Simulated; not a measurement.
# ZnS: other elements on the same sites, part 2 of 4

The structure type of ZnS is kept and its elements are changed: S → Se; S → P; Zn → Mn. Wanted are volume, gap and formation energy of each.

DFT PBEsol, scalar-relativistic, plane waves, PAW. The steps go on from the part before.

### Step 8. Full relaxation (ZnP)

input.yaml reads:

```yaml
crystal:
  lattice:
    - [0.0, 2.6935032532, 2.6935032532]
    - [2.6935032532, 0.0, 2.6935032532]
    - [2.6935032532, 2.6935032532, 0.0]
  atoms:
    - { symbol: Zn, position: [0.0, 0.0, 0.0] }
    - { symbol: P, position: [0.25, 0.25, 0.25] }
basis:
  ecutwfc: 420
kpoints:
  mp_grid: { grid: [14, 14, 14] }
hamiltonian:
  xc: pbesol
scf:
  occupations: { method: gaussian, width: 0.1 }
output:
  forces: true
  stress: true
  eigenvalues: true
relax:
  adjacent_minimum: "off"
  f_tol: 0.01
  max_steps: 60
  cell: { stress_tol: 0.1 }
```

Command:

```bash
$ dft run input.yaml --threads 1 --pin off --max-ram 2560MiB --backend cpu --events-out ev --progress --plain --runs-dir out
```

Output:

```text
Warning: RAYON_NUM_THREADS=1 ignored (pool sized by the plan → 1); use --threads N
Engine: dft, x86_64-unknown-linux-gnu
Pseudopotentials: kind: paw
Pseudopotential: Zn, paw, valence charge 12, recommended cutoff 420 eV (normal), Zn.paw
Pseudopotential: P, paw, valence charge 5, recommended cutoff 420 eV (normal), P.paw
Functional definition: PBEsol
  exchange = pbesol_x
  correlation = pbesol_c
Crystal: 2 atoms, lattice volume = 39.083 Å³
Basis set: ecut = 420 eV, 749 PW (Γ), exchange–correlation on 54×54×54 points (8 copies of the dense FFT grid, shifted against one another)
Bands: 13, of which v1, the nominal top of the filled ones, is band 9 counted from 1 (8 counted from 0)
Symmetry: 24 space group operations
Space group: F-43m (ITA 216), of the structure as read, at distance tolerance 3.4e-5 Å
k-points: 104 of 2744 (time reversal used)
Non-local potential: Zn, projectors of the file, l = 0: 2, l = 1: 2, l = 2: 3, l = 3: 1
Non-local potential: P, projectors of the file, l = 0: 2, l = 1: 2, l = 2: 2
PAW form: soft (Blöchl's): semilocal exchange-correlation on the pseudo side does not see the compensation charge
PAW frozen core: Zn, regenerated for the run's functional, and the local potential with it (the file was generated under x = pbe(κ = 0.804, μ = 0.2195149727645171), c = pbe(β = 0.06672455060314922))
PAW frozen core: P, regenerated for the run's functional, and the local potential with it (the file was generated under x = pbe(κ = 0.804, μ = 0.2195149727645171), c = pbe(β = 0.06672455060314922))
PAW one-centre angular grid: Zn, 590 points (default); XC on 64 Gauss nodes
PAW one-centre angular grid: P, 110 points (default); XC on 64 Gauss nodes
Initial density: superposition of atomic densities (neutral atoms: chi_scale 0, normalization atom), corrected by the library's trained network
Initial wavefunctions: pseudopotential atomic-orbital guess
Functional: x = pbesol(κ = 0.804, μ = 0.12345679012345678), c = pbesol(β = 0.046)
SCF iter   1: F=—  HF=-4020.715830 eV  |F-HF|=—  |Δ(HF+E_count)|=         —  Δρ=4.36e-3  dr2=9.71e-3  ethr=1.77e-3  ⟨swp⟩=5.8  Hψ=8423  notcnv=0
preconditioner: auto → Kerker (q_TF=auto, 2.375 Å⁻¹)  [metal: Δε(μ)=0.038 eV  Ē_g=11.890 eV  σ=0.100 eV  W_gap=0.20  n_scr=14 (ndim 8)  ℏωp=24.5 eV  f_vac=0.003  D(μ)=1.38/eV (n_scr^D=14)]
SCF iter   2: F=—  HF=-4020.713708 eV  |F-HF|=—  |Δ(HF+E_count)|=   2.12e-3  Δρ=2.33e-3  dr2=4.00e-3  ethr=5.71e-5  ⟨swp⟩=2.9  Hψ=3085  notcnv=0  defer=8
SCF iter   3: F=—  HF=-4020.713327 eV  |F-HF|=—  |Δ(HF+E_count)|=   3.81e-4  Δρ=2.30e-3  dr2=1.47e-3  ethr=2.35e-5  ⟨swp⟩=2.0  Hψ=2133  notcnv=0  defer=8
SCF iter   4: F=—  HF=-4020.712767 eV  |F-HF|=—  |Δ(HF+E_count)|=   5.60e-4  Δρ=5.11e-4  dr2=1.15e-4  ethr=8.66e-6  ⟨swp⟩=2.4  Hψ=2233  notcnv=0  defer=8
SCF iter   5: F=—  HF=-4020.712815 eV  |F-HF|=—  |Δ(HF+E_count)|=   4.75e-5  Δρ=1.76e-4  dr2=2.13e-5  ethr=6.74e-7  ⟨swp⟩=2.9  Hψ=2247  notcnv=0  defer=8
SCF iter   6: F=—  HF=-4020.712822 eV  |F-HF|=—  |Δ(HF+E_count)|=   7.44e-6  Δρ=5.24e-5  dr2=8.31e-7  ethr=1.26e-7  ⟨swp⟩=2.0  Hψ=2208  notcnv=0  defer=8
SCF iter   7: F=-4020.712823 eV  HF=-4020.712823 eV  |F-HF|=2.13e-8  |Δ(HF+E_count)|=   7.39e-7  Δρ=9.32e-6  dr2=4.56e-8  ethr=5.88e-10  ⟨swp⟩=5.6  Hψ=7532  notcnv=0
SCF 1 converged in 7 iterations: F = -4020.712823 eV  dr2 = 4.56e-8
relax step   1: F+E_penalty+E_count = -4020.71282309 eV  Δ(F+E_penalty+E_count) = +0.000e0 eV  max|allowed force component| = 2.961e-16 eV/Å  Δτ_max = 0.0000 Å  P = -1.205 GPa  Ω = 39.083 Å³  (7 SCF iters, dr2 threshold 1.00e-7 eV, accepted)
Crystal: 2 atoms, lattice volume = 38.729 Å³
Initial density: handed on by an earlier stage of this run
Initial wavefunctions: those handed on with the density
iter 1 solved again at ethr=1.49e-6 eV; its pass at ethr=3.10e-3 eV (dr2=2.54e-4 eV) is discarded
SCF iter   1: F=—  HF=-4020.714978 eV  |F-HF|=—  |Δ(HF+E_count)|=         —  Δρ=1.01e-3  dr2=2.66e-4  ethr=1.49e-6  ⟨swp⟩=2.1  Hψ=9532  notcnv=0
preconditioner: auto → Kerker (q_TF=auto, 2.378 Å⁻¹)  [metal: Δε(μ)=0.051 eV  Ē_g=11.937 eV  σ=0.100 eV  W_gap=0.28  n_scr=14 (ndim 8)  ℏωp=24.6 eV  f_vac=0.000  D(μ)=1.37/eV (n_scr^D=14)]
SCF iter   2: F=—  HF=-4020.714922 eV  |F-HF|=—  |Δ(HF+E_count)|=   5.52e-5  Δρ=1.98e-4  dr2=1.74e-5  ethr=1.49e-6  ⟨swp⟩=2.0  Hψ=1873  notcnv=0
SCF iter   3: F=—  HF=-4020.714909 eV  |F-HF|=—  |Δ(HF+E_count)|=   1.31e-5  Δρ=2.45e-4  dr2=1.92e-5  ethr=1.02e-7  ⟨swp⟩=2.3  Hψ=2250  notcnv=0
SCF iter   4: F=—  HF=-4020.714904 eV  |F-HF|=—  |Δ(HF+E_count)|=   4.94e-6  Δρ=5.83e-5  dr2=1.32e-6  ethr=1.02e-7  ⟨swp⟩=2.8  Hψ=2271  notcnv=0
SCF iter   5: F=-4020.714905 eV  HF=-4020.714905 eV  |F-HF|=2.71e-8  |Δ(HF+E_count)|=   5.74e-7  Δρ=1.36e-5  dr2=1.27e-7  ethr=1.18e-9  ⟨swp⟩=5.2  Hψ=8038  notcnv=0
SCF 2 converged in 5 iterations: F = -4020.714905 eV  dr2 = 1.27e-7
relax step   2: F+E_penalty+E_count = -4020.71490489 eV  Δ(F+E_penalty+E_count) = -2.082e-3 eV  max|allowed force component| = 1.318e-16 eV/Å  Δτ_max = 0.0000 Å  P = -0.550 GPa  Ω = 38.729 Å³  energy of the carried Pulay correction = +1.359e-4 eV  (5 SCF iters, dr2 threshold 2.00e-7 eV, accepted)
Crystal: 2 atoms, lattice volume = 38.436 Å³
iter 1 solved again at ethr=1.15e-6 eV; its pass at ethr=3.10e-3 eV (dr2=1.95e-4 eV) is discarded
SCF iter   1: F=—  HF=-4020.715560 eV  |F-HF|=—  |Δ(HF+E_count)|=         —  Δρ=8.61e-4  dr2=1.92e-4  ethr=1.15e-6  ⟨swp⟩=2.1  Hψ=9475  notcnv=0
preconditioner: auto → Kerker (q_TF=auto, 2.381 Å⁻¹)  [metal: Δε(μ)=0.052 eV  Ē_g=11.981 eV  σ=0.100 eV  W_gap=0.29  n_scr=14 (ndim 8)  ℏωp=24.7 eV  f_vac=0.000  D(μ)=1.35/eV (n_scr^D=14)]
SCF iter   2: F=—  HF=-4020.715524 eV  |F-HF|=—  |Δ(HF+E_count)|=   3.63e-5  Δρ=1.72e-4  dr2=1.37e-5  ethr=1.13e-6  ⟨swp⟩=2.0  Hψ=1872  notcnv=0
SCF iter   3: F=—  HF=-4020.715513 eV  |F-HF|=—  |Δ(HF+E_count)|=   1.12e-5  Δρ=2.12e-4  dr2=1.45e-5  ethr=8.08e-8  ⟨swp⟩=2.3  Hψ=2163  notcnv=0
SCF iter   4: F=—  HF=-4020.715509 eV  |F-HF|=—  |Δ(HF+E_count)|=   3.45e-6  Δρ=5.14e-5  dr2=1.07e-6  ethr=8.08e-8  ⟨swp⟩=2.6  Hψ=2226  notcnv=0
SCF iter   5: F=-4020.715510 eV  HF=-4020.715510 eV  |F-HF|=2.36e-8  |Δ(HF+E_count)|=   4.48e-7  Δρ=1.23e-5  dr2=9.93e-8  ethr=1.18e-9  ⟨swp⟩=7.0  Hψ=7408  notcnv=0
SCF 3 converged in 5 iterations: F = -4020.715510 eV  dr2 = 9.93e-8
relax step   3: F+E_penalty+E_count = -4020.71550957 eV  Δ(F+E_penalty+E_count) = -6.047e-4 eV  max|allowed force component| = 6.014e-17 eV/Å  Δτ_max = 0.0000 Å  P = +0.017 GPa  Ω = 38.436 Å³  energy of the carried Pulay correction = +2.491e-4 eV  (5 SCF iters, dr2 threshold 2.00e-7 eV, accepted)
Initial wavefunctions: pseudopotential atomic-orbital guess (no wavefunctions were taken with the density)
iter 1 solved again at ethr=2.37e-7 eV; its pass at ethr=3.10e-3 eV (dr2=4.02e-5 eV) is discarded
SCF iter   1: F=—  HF=-4020.715268 eV  |F-HF|=—  |Δ(HF+E_count)|=         —  Δρ=2.58e-5  dr2=1.32e-7  ethr=2.37e-7  ⟨swp⟩=3.1  Hψ=12549  notcnv=0
preconditioner: auto → Kerker (q_TF=auto, 2.381 Å⁻¹)  [metal: Δε(μ)=0.052 eV  Ē_g=11.992 eV  σ=0.100 eV  W_gap=0.29  n_scr=14 (ndim 8)  ℏωp=24.7 eV  f_vac=0.000  D(μ)=1.35/eV (n_scr^D=14)]
SCF iter   2: F=—  HF=-4020.715271 eV  |F-HF|=—  |Δ(HF+E_count)|=   2.41e-6  Δρ=3.59e-5  dr2=2.38e-7  ethr=7.76e-10  ⟨swp⟩=2.1  Hψ=2221  notcnv=0
SCF iter   3: F=—  HF=-4020.715271 eV  |F-HF|=—  |Δ(HF+E_count)|=   4.11e-8  Δρ=7.03e-6  dr2=2.15e-8  ethr=7.76e-10  ⟨swp⟩=2.2  Hψ=2154  notcnv=0
SCF iter   4: F=—  HF=-4020.715271 eV  |F-HF|=—  |Δ(HF+E_count)|=   8.75e-9  Δρ=2.81e-6  dr2=3.09e-9  ethr=1.26e-10  ⟨swp⟩=2.0  Hψ=2137  notcnv=0
SCF iter   5: F=—  HF=-4020.715271 eV  |F-HF|=—  |Δ(HF+E_count)|=   3.43e-9  Δρ=1.09e-6  dr2=8.54e-10  ethr=1.82e-11  ⟨swp⟩=2.2  Hψ=2140  notcnv=0
SCF iter   6: F=-4020.715271 eV  HF=-4020.715271 eV  |F-HF|=3.18e-12  |Δ(HF+E_count)|=  3.72e-10  Δρ=1.46e-7  dr2=9.65e-12  ethr=1.00e-12  ⟨swp⟩=4.4  Hψ=7109  notcnv=0
SCF 4 converged in 6 iterations: F = -4020.715271 eV  dr2 = 9.65e-12
relax step   4: F+E_penalty+E_count = -4020.71527087 eV  Δ(F+E_penalty+E_count) = +2.387e-4 eV  max|allowed force component| = 6.939e-17 eV/Å  Δτ_max = 0.0000 Å  P = +0.014 GPa  Ω = 38.436 Å³  stress off target by 1.38e-2 GPa  SCF on the basis re-selected at this cell (its energy is not comparable with the rows above)  (6 SCF iters)
basis re-selected at this cell: Δ(F+E_penalty+E_count) = +2.387e-4 eV, ΔP = -0.003 GPa vs the last step (what re-selecting the basis moved, of the pressure what is left beyond the Pulay correction that the steps carried, after the strain that the cell walked since its last selection, with what the two solves' SCF thresholds leave and, on support functions, any second-order correction that the steps lacked; it is no measure of the basis error at this ecutwfc). This SCF's stress stands 1.38e-2 GPa from its target on what of the cell is left free (relax.cell.stress_tol is 1.00e-1 GPa) and its largest allowed force component is 6.94e-17 eV/Å (relax.f_tol is 1.00e-2 eV/Å): within both
SCF converged after 6 iterations
Free energy (F): -4020.715271 eV
Harris-Foulkes:  -4020.715271 eV  (|F-HF|=3.18e-12)
Internal energy: -4020.708512 eV  (E = F + TS)
E sigma→0 (E₀):  -4020.711892 eV
Entropy (-TS):   -0.006759 eV (-3.379 meV/atom)
Fermi energy:    6.204950 eV
--- Per-component energies (eV) ---
  E_band       = 8.016884
  E_kinetic    = 200.491496
  E_local      = -1988.911031  (includes V_loc(G=0)·N_el)
  E_nonlocal   = 643.943252
  E_hartree    = 830.400791
  E_xc         = -197.185449
  E_vxc        = -113.793732  (∫ρ·V_xc dr)
  E_paw        = -2339.596203  (= ΣΔE_a)
  E_vpaw       = -394.514255  (= ΣTr[D̂ρ^β])
  E_aug_tail   = -0.000358  (compensation charges beyond the density's cutoff)
  E_ewald      = -1170.694462
  E_core_change = 0.843451  (= ΣΔE_core)
  E_smearing   = -0.006759  (= −TS)
  E_closure    = -0.000000  (closes the sum)
  Σ components = -4020.715271   (vs F -4020.715271, Δ=0.00e0)
--- Forces (eV/Å), atoms counted from 1 ---
  atom   1  Zn     0.00000000     0.00000000    -0.00000000
  atom   2  P      0.00000000    -0.00000000     0.00000000
  max |Σ_I F_I| component: 4.63e-17 eV/Å
--- Stress (GPa, compression-positive) ---
        0.013831       0.000000      -0.000000
        0.000000       0.013831       0.000000
       -0.000000       0.000000       0.013831
  P = ⅓ Tr σ = 0.0138 GPa (0.138 kbar)
--- Band table (eV; the first three rows and the last of 104) ---
  k-point 0: bands = ["-5.3556", "-0.7290", "-0.7290", "-0.7290", "-0.3260", "-0.3260", "7.7212", "7.7212", "7.7212", "10.3179", "12.0702", "12.0702", "12.0702"]
  k-point 1: bands = ["-5.2996", "-0.7277", "-0.7225", "-0.7225", "-0.3267", "-0.3267", "7.1459", "7.6378", "7.6378", "10.6422", "12.1485", "12.1965", "12.1965"]
  k-point 2: bands = ["-5.1364", "-0.7196", "-0.7050", "-0.7050", "-0.3280", "-0.3280", "5.9925", "7.4257", "7.4257", "10.8364", "12.4998", "12.4998", "12.7006"]
  k-point 103: bands = ["-3.3895", "-0.5995", "-0.5172", "-0.3872", "-0.3251", "0.4262", "1.7329", "3.9594", "3.9595", "11.9744", "12.6682", "14.4603", "14.6057"]
--- Relaxed structure (3 steps of the walk, 3 accepted, 1 SCFs on fresh bases) ---
  F+E_penalty+E_count = -4020.71527087 eV   max|allowed force component| = 6.939e-17 eV/Å   (the final SCF, on the basis selected at the relaxed cell)
  cell:  # Å, volume = 38.4362 Å³
    - [-1.5286116098686768e-33, 2.678571842399268, 2.678571842399268]
    - [2.678571842399268, 2.8024546180925746e-33, 2.678571842399268]
    - [2.678571842399268, 2.678571842399268, 7.643058049343389e-34]
  atoms:
    - { symbol: Zn, position: [-4.081617531424659e-34, 4.20078884621078e-34, 3.426175300100991e-34] }
    - { symbol: P, position: [0.25, 0.25, 0.25] }
```

It took 37 s on 1 thread of Intel Xeon Platinum 8259CL at 2.50GHz (Skylake/Cascade Lake), shared host; peak memory 0.43 GiB.

The steps of the relaxation:

| step | energy from step 1 (eV/cell) | largest force component (eV/Å) | pressure (GPa) | volume (Å³) |
| --- | --- | --- | --- | --- |
| 1 | 0.0000 | 0.0000 | -1.21 | 39.08 |
| 2 | -0.0021 | 0.0000 | -0.55 | 38.73 |
| 3 | -0.0027 | 0.0000 | 0.02 | 38.44 |
| 4 | -0.0024 | 0.0000 | 0.01 | 38.44 |

Step 1 is the start. Step 4 repeats the geometry before it on a plane-wave basis chosen anew for that cell, so its energy need not be comparable with the rows above.

Lengths and angles in the start's conventional setting:

|  | before | after | change |
| --- | --- | --- | --- |
| a (Å) | 5.387 | 5.357 | -0.6 % |
| b (Å) | 5.387 | 5.357 | -0.6 % |
| c (Å) | 5.387 | 5.357 | -0.6 % |
| volume (Å³/atom) | 19.54 | 19.22 | -1.7 % |
| shortest distance (Å) | 2.333 | 2.320 | -0.6 % |
| space group (0.01 Å) | F-43m | F-43m | same |

The run keeps the 24 symmetry operations of the start, so it could not have lowered the symmetry.

### Step 9. Changing settings: ecutwfc 500 eV, scf.algorithm density_mixing

input.yaml reads:

```yaml
crystal:
  lattice:
    - [0.0, 2.6785718424, 2.6785718424]
    - [2.6785718424, 0.0, 2.6785718424]
    - [2.6785718424, 2.6785718424, 0.0]
  atoms:
    - { symbol: Zn, position: [0.0, 0.0, 0.0] }
    - { symbol: P, position: [0.25, 0.25, 0.25] }
basis:
  ecutwfc: "500 eV"
kpoints:
  mp_grid: { grid: [14, 14, 14] }
hamiltonian:
  xc: pbesol
scf:
  occupations: { method: gaussian, width: 0.1 }
  algorithm: density_mixing
output:
  forces: true
  eigenvalues: true
  stress: true
```

Command:

```bash
$ dft run input.yaml --threads 1 --pin off --max-ram 2560MiB --backend cpu --events-out ev --progress --plain --runs-dir out
```

Output (excerpt; [...] marks lines left out):

```text
Warning: RAYON_NUM_THREADS=1 ignored (pool sized by the plan → 1); use --threads N
[...]
[... 4 set-up lines as earlier in the session ...]
[...]
Crystal: 2 atoms, lattice volume = 38.436 Å³
[...]
  atom   1  Zn     0.00000000    -0.00000000    -0.00000000
  atom   2  P     -0.00000000     0.00000000     0.00000000
[...]
--- Stress (GPa, compression-positive) ---
        0.005284       0.000000       0.000000
        0.000000       0.005284       0.000000
        0.000000       0.000000       0.005284
  P = ⅓ Tr σ = 0.0053 GPa (0.053 kbar)
--- Band table (eV; the first three rows and the last of 104) ---
  k-point 0: bands = ["-5.3560", "-0.7316", "-0.7316", "-0.7316", "-0.3287", "-0.3287", "7.7198", "7.7198", "7.7198", "10.3175", "12.0698", "12.0698", "12.0698"]
[...]
```

Wall time 6.2 s (1 thread of Intel Xeon Platinum 8259CL at 2.50GHz (Skylake/Cascade Lake), shared host); peak memory 0.43 GiB.

| run | ending | energy change | pressure (GPa) | gap (eV) | force (eV/Å) | cycles | time |
| --- | --- | --- | --- | --- | --- | --- | --- |
| step 8 | converged | 0 | 0.0 | 0.00 | 0.00 | - | 37 s |
| variant | converged | -1.0 meV/atom | 0.0 | 0.00 | 0.00 | 7 | 6.2 s |

Changing the cutoff and solver moves the energy by -1.0 meV/atom. More plane waves (500 against 420 eV) lower the energy, so the reference carries about that much basis error.

### Step 10. Swap Zn → Mn

MnS starts from the relaxed positions of ZnS, with all lengths scaled by 1.049, a guess from tabulated radii. Atoms that may carry a moment start with parallel spins.

### Step 11. Probe: one point at the start (MnS)

input.yaml reads:

```yaml
crystal:
  lattice:
    - [0.0, 2.8087430198, 2.8087430198]
    - [2.8087430198, 0.0, 2.8087430198]
    - [2.8087430198, 2.8087430198, 0.0]
  atoms:
    - { symbol: Mn, position: [0.0, 0.0, 0.0], spin: 4.0 }
    - { symbol: S, position: [0.25, 0.25, 0.25] }
basis:
  ecutwfc: 420
kpoints:
  mp_grid: { grid: [6, 6, 6] }
hamiltonian:
  xc: pbesol
scf:
  occupations: { method: gaussian, width: 0.1 }
  lower_state_search: "off"
output:
  forces: true
  stress: true
  eigenvalues: true
  populations: true
magnetization:
  spin_polarized: true
```

Command:

```bash
$ dft run input.yaml --threads 1 --pin off --max-ram 2560MiB --backend cpu --events-out ev --progress --plain --runs-dir out
```

Output:

```text
[... 42 lines left out ...]
SCF 1 converged in 11 iterations: F = -4754.303486 eV  dr2 = 1.13e-8
SCF converged after 11 iterations
an eigenvalue changed by more than its tolerance at an iteration that met the thresholds in force, so the SCF went on 1 time: the last check found none over its tolerance
Magnetization: 4.8915 μB (12.9457 up, 8.0543 down)
Absolute magnetization: 4.8915 μB (∫|ρ↑−ρ↓|, with the PAW one-centre terms)
Spin contamination: 0.0194 ħ² per cell (⟨S²⟩ above its minimum at these occupations)
Per-site moments (μB) at R_I (Å): [(4.141846982597333, 1.00338265823772), (0.11548187915150052, 1.00338265823772)]
Free energy (F): -4754.303486 eV
Harris-Foulkes:  -4754.303486 eV  (|F-HF|=1.29e-9)
Internal energy: -4754.297553 eV  (E = F + TS)
E sigma→0 (E₀):  -4754.300520 eV
Entropy (-TS):   -0.005933 eV (-2.966 meV/atom)
Fermi energy:    7.238869 eV
--- Per-component energies (eV) ---
  E_band       = -359.822141
  E_kinetic    = 404.717666
  E_local      = -2804.834981  (includes V_loc(G=0)·N_el)
  E_nonlocal   = 281.297391
  E_hartree    = 1148.956020
  E_xc         = -205.558320
  E_vxc        = -227.898734  (∫ρ·V_xc dr)
  E_paw        = -1860.376504  (= ΣΔE_a)
  E_vpaw       = -311.020061  (= ΣTr[D̂ρ^β])
  E_aug_tail   = -0.000008  (compensation charges beyond the density's cutoff)
  E_ewald      = -1718.730417
  E_core_change = 0.231600  (= ΣΔE_core)
  E_smearing   = -0.005933  (= −TS)
  E_closure    = -0.000000  (closes the sum)
  Σ components = -4754.303486   (vs F -4754.303486, Δ=0.00e0)
--- Forces (eV/Å), atoms counted from 1 ---
  atom   1  Mn     0.00000000    -0.00000000     0.00000000
  atom   2  S     -0.00000000     0.00000000     0.00000000
  max |Σ_I F_I| component: 2.78e-17 eV/Å
--- Stress (GPa, compression-positive) ---
       -2.735685      -0.000000      -0.000000
        0.000000      -2.735685       0.000000
       -0.000000       0.000000      -2.735685
  P = ⅓ Tr σ = -2.7357 GPa (-27.357 kbar)
--- Band table (eV; the first three rows and the last of 32) ---
  k-point 0 ↑: bands = ["-74.4279", "-43.2987", "-43.2987", "-43.2987", "-6.6161", "2.4036", "2.4036", "2.4036", "4.0844", "4.0844", "7.5002", "7.5002", "7.5002", "8.0386", "12.9431", "12.9431", "12.9431"]
  k-point 1 ↑: bands = ["-74.4278", "-43.2995", "-43.2989", "-43.2989", "-6.4605", "2.1499", "2.4665", "2.4665", "4.0747", "4.0747", "6.2855", "7.2449", "7.2449", "9.1645", "12.7460", "13.3013", "13.3013"]
  k-point 2 ↑: bands = ["-74.4278", "-43.3011", "-43.2991", "-43.2991", "-6.1206", "1.6993", "2.5745", "2.5745", "4.1200", "4.1200", "4.9578", "6.7453", "6.7453", "9.9438", "13.2548", "13.4991", "13.4991"]
  k-point 15 ↓: bands = ["-69.8215", "-38.7731", "-38.7715", "-38.7709", "-5.4461", "2.5519", "3.4006", "3.8372", "7.2276", "7.8650", "8.4281", "8.6782", "9.0983", "12.5195", "13.7489", "15.7136", "15.7234"]
--- Löwdin populations: 2 sites ---
  site symbol       q [e]    m [muB]
     0     Mn     13.9669     4.5324
     1      S      6.8619     0.2684
  spilling = 0.008150 (of n_electrons = 21.000000)
```

Run time: 3.6 s. Hardware: 1 thread of Intel Xeon Platinum 8259CL at 2.50GHz (Skylake/Cascade Lake), shared host; peak memory 0.36 GiB.

By site:

| atom | moment in the atom's sphere (μB) | Löwdin electrons |
| --- | --- | --- |
| Mn1 | 4.14 | 13.97 |
| S2 | 0.12 | 6.86 |

The Löwdin counts miss 0.17 of the 21 electrons, which the atomic orbitals do not span, so they are no charges.

From the probe: pressure -2.7 GPa, largest force 0.00 eV/Å, gap on this mesh none (metal). By this gap the next run takes a mesh of 14×14×14.

(Part 2 of 4 ends here.)
